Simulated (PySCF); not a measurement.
# UTPSS/cc-pVTZ run of S2 (sulfur dimer)

Aim: the vertical ionisation energy of S2 (sulfur dimer) at UTPSS/cc-pVTZ, from 2 runs. 

The calculation is run with PySCF 2.14.0.

10 further runs of the same task are left out: 1 that didn't finish, 9 set aside as unsound or not needed. Runs told in other sessions of the task aren't counted.

**What is known from experiment.**

Reference works put the equilibrium bond length of gaseous S₂ at 1.889 Å [7] and, rounded, 1.89 Å [8]. The harmonic stretching constant is 725.68 cm⁻¹ for ³²S₂ [7], with 725.6 cm⁻¹ also tabulated [8]; both are harmonic constants, not observed fundamentals. For dissociation into two sulfur atoms, compilations give 102.6 kcal/mol at 298 K [4], a figure that recurs as the S–S bond energy [5], and a D₀ of 4.38 eV [6]. D₀ is counted from the lowest vibrational level to ground-state atoms. A well depth calculated without spin-orbit coupling should therefore exceed it by about 0.09 eV, half from zero-point energy and half from the spin-orbit splitting of the atoms. The compiled enthalpy of formation of the gas is 30.80 ± 0.2 kcal/mol at 0 K [1] and 31.02 kcal/mol at 298.15 K, the latter relative to rhombic sulfur [2]; a third table has 129.03 kJ/mol [3], which falls between them. These enthalpies involve the solid element as well as the molecule, so the dissociation energy is the more direct comparison for a molecular calculation.

The first ionisation energy is compiled as 9.36 eV [9] and 9.4 eV [8], while a photoelectron value of 9.38 eV is quoted from earlier work [10]. The compiled electron affinity is 1.66 eV [11]. Double ionisation was measured by electron-ion coincidence spectroscopy on an effusive vapour from heated HgS, with ion selection used to exclude mercury contamination [10]. Spectra taken at photon energies of 40.81 and 90 eV were very similar and place vertical double ionisation at 27.3 ± 0.8 eV, leading to the ¹Σg⁺ state formed by removing the two outermost πg electrons [10]. By comparison with calculations, the next two dication states were assigned as 1 ³Σu⁺, a weak shoulder with an energy of 28.8 ± 0.8 eV, and 1 ³Δu, a stronger peak near 30.0 ± 0.8 eV [10]. In the charge-separated channel, which yields S⁺ + S⁺, the most prominent feature lies at 30.9 ± 0.8 eV and was identified as 1 ³Πg [10]. The error ranges of neighbouring dication states overlap.

Sources

[1] a printed reference work, on enthalpies of formation of small gas molecules
[2] a printed reference work, on heats and free energies of formation of compounds
[3] a printed reference work, on thermochemical and exergy tables of inorganic chemicals
[4] a printed reference work, on bond dissociation energies of gaseous molecules
[5] a printed reference work, on lone pairs, electronegativity and diatomic bond energies
[6] a printed reference work, on spectroscopic constants of diatomic molecules
[7] a printed reference work, on spectroscopic constants of diatomic molecules
[8] a printed reference work, on atomic polarizabilities and spectroscopic constants of diatomic molecules
[9] a printed reference work, on ionic radii, ionisation potentials and electron affinities
[10] "An experimental and theoretical characterization of the electronic structure of doubly ionised disulfur" (2022, doi:10.1038/s41598-022-16327-8)
[11] a printed reference work, on molecular dipole moments, polarizabilities and electron affinities

The runs below aren't set against these values.

### 1 Starting point

The species is S2 (2 atoms), meant as a triplet with charge 0. SMILES: `S=S`. The bond length is the measured one.

Bond lengths: S1–S2 1.889 Å.

### 2 The energy at UTPSS/cc-pVTZ

Contents of calc.py:

```python
from pyscf import gto, dft

system = gto.M(
    atom='''
S      0.000000     0.000000     0.000000
S      0.000000     0.000000     3.570071
''',
    unit='bohr',
    verbose=3,
    spin=2,
    basis='cc-pvtz',
    max_memory=1860,
)

mf = dft.UKS(system, xc='tpss')
mf.grids.level = 5
mf.conv_tol = 1e-10
mf.kernel()
if not mf.converged:
    mf = mf.newton().run(mf.mo_coeff, mf.mo_occ)

e_final = mf.e_tot
print('E = %.10f Eh' % e_final)
```

On the command line:

```bash
$ OMP_NUM_THREADS=1 python calc.py
```

Log:

```text
WARN: HOMO -0.210973577284227 >= LUMO -0.210973577284232

converged SCF energy = -796.453068387906  <S^2> = 2.0064447  2S+1 = 3.0042934
E = -796.4530683879 Eh
```

Wall time 21 s (1 thread of Arm Neoverse V1, shared host); peak memory 0.35 GiB.

### 3 The doublet cation, same level

Contents of input.py:

```python
from pyscf import gto, dft

molecule = gto.M(
    atom='S 0.000000 0.000000 0.000000; S 0.000000 0.000000 1.889200',
    charge=1,
    verbose=4,
    max_memory=1860,
    basis='cc-pvtz',
    spin=1,
)

mf = dft.UKS(molecule)
mf.xc = 'tpss'
mf.conv_tol = 1e-10
mf.grids.level = 5
mf.kernel()
if not mf.converged:
    mf = mf.newton().run(mf.mo_coeff, mf.mo_occ)

e_tot = mf.e_tot
print('Final energy', e_tot)
```

On the command line:

```bash
$ OMP_NUM_THREADS=1 python input.py
```

Log:

```text
PySCF version 2.14.0

[INPUT] num. atoms = 2
[INPUT] num. electrons = 31
[INPUT] charge = 1
[INPUT] spin (= nelec alpha-beta = 2S) = 1
[INPUT] symmetry False subgroup None
[INPUT] Mole.unit = angstrom
[INPUT] Symbol           X                Y                Z      unit          X                Y                Z       unit  Magmom
[INPUT]  1 S      0.000000000000   0.000000000000   0.000000000000 AA    0.000000000000   0.000000000000   0.000000000000 Bohr   0.0
[INPUT]  2 S      0.000000000000   0.000000000000   1.889200000000 AA    0.000000000000   0.000000000000   3.570070594528 Bohr   0.0

nuclear repulsion = 71.7072655068389
number of shells = 18
number of NR pGTOs = 118
number of NR cGTOs = 68
basis = cc-pvtz
ecp = {}

******** <class 'pyscf.dft.uks.UKS'> ********
method = UKS
initial guess = minao
damping factor = 0
level_shift factor = 0
DIIS = <class 'pyscf.scf.diis.CDIIS'>
diis_start_cycle = 1
diis_space = 8
diis_damp = 0
SCF conv_tol = 1e-10
SCF conv_tol_grad = None
SCF max_cycles = 50
direct_scf = True
direct_scf_tol = 1e-13
number electrons alpha = 16  beta = 15
XC library pyscf.dft.libxc version 7.0.0
    S. Lehtola, C. Steigemann, M. J.T. Oliveira, and M. A.L. Marques.,  SoftwareX 7, 1–5 (2018)
XC functionals = tpss
    J. Tao, J. P. Perdew, V. N. Staroverov, and G. E. Scuseria.,  Phys. Rev. Lett. 91, 146401 (2003)
    J. Tao, J. P. Perdew, V. N. Staroverov, and G. E. Scuseria.,  Phys. Rev. Lett. 91, 146401 (2003)
radial grids:
    Treutler-Ahlrichs [JCP 102, 346 (1995); DOI:10.1063/1.469408] (M4) radial grids

becke partition: Becke, JCP 88, 2547 (1988); DOI:10.1063/1.454033
pruning grids: <function nwchem_prune>
grids dens level: 5
symmetrized grids: False
atomic radii adjust function: <function treutler_atomic_radii_adjust>
small_rho_cutoff = 0
Set gradient conv threshold to 1e-05
tot grids = 86096
init E= -796.628149673125

[... the frontier-level lines of each cycle are left out ...]



cycle= 1 E= -796.08547269955  delta_E= 0.543  |g|= 0.172  |ddm|= 1.08
cycle= 2 E= -796.099398812226  delta_E= -0.0139  |g|=  0.1  |ddm|= 0.334
cycle= 3 E= -796.103110908513  delta_E= -0.00371  |g|= 0.0137  |ddm|= 0.0817
cycle= 4 E= -796.103183850072  delta_E= -7.29e-05  |g|= 0.00821  |ddm|= 0.0138
cycle= 5 E= -796.103226373617  delta_E= -4.25e-05  |g|= 0.00111  |ddm|= 0.00637
cycle= 6 E= -796.103227259008  delta_E= -8.85e-07  |g|= 6.92e-05  |ddm|= 0.00105
cycle= 7 E= -796.103227264046  delta_E= -5.04e-09  |g|= 7.45e-06  |ddm|= 8.92e-05
cycle= 8 E= -796.103227264093  delta_E= -4.77e-11  |g|= 1.19e-06  |ddm|= 1.03e-05
Extra cycle  E= -796.103227264094  delta_E= -1.02e-12  |g|= 8.63e-07  |ddm|= 4.63e-06
converged SCF energy = -796.103227264094  <S^2> = 0.75401712  2S+1 = 2.0040131
Final energy -796.1032272640944
```

It took 24 s on 1 thread of Arm Neoverse V1, shared host; peak memory 0.35 GiB.

### 4 What came out

Level: UTPSS/cc-pVTZ.

```
                                          quantity          value
                          triplet S2: total energy  -796.45307 Eh
                         triplet S2: dipole moment         0.00 D
    triplet S2: HOMO energy (highest over α and β)       -5.90 eV
     triplet S2: LUMO energy (lowest over α and β)       -4.39 eV
                                  triplet S2: ⟨S²⟩          2.006
                      doublet cation: total energy  -796.10323 Eh
doublet cation: HOMO energy (highest over α and β)      -13.45 eV
 doublet cation: LUMO energy (lowest over α and β)      -13.17 eV
                              doublet cation: ⟨S²⟩          0.754
vertical ionisation energy (to the doublet cation)       9.520 eV
```

What this shows: Removing an electron at fixed nuclei costs 9.52 eV (220 kcal/mol).
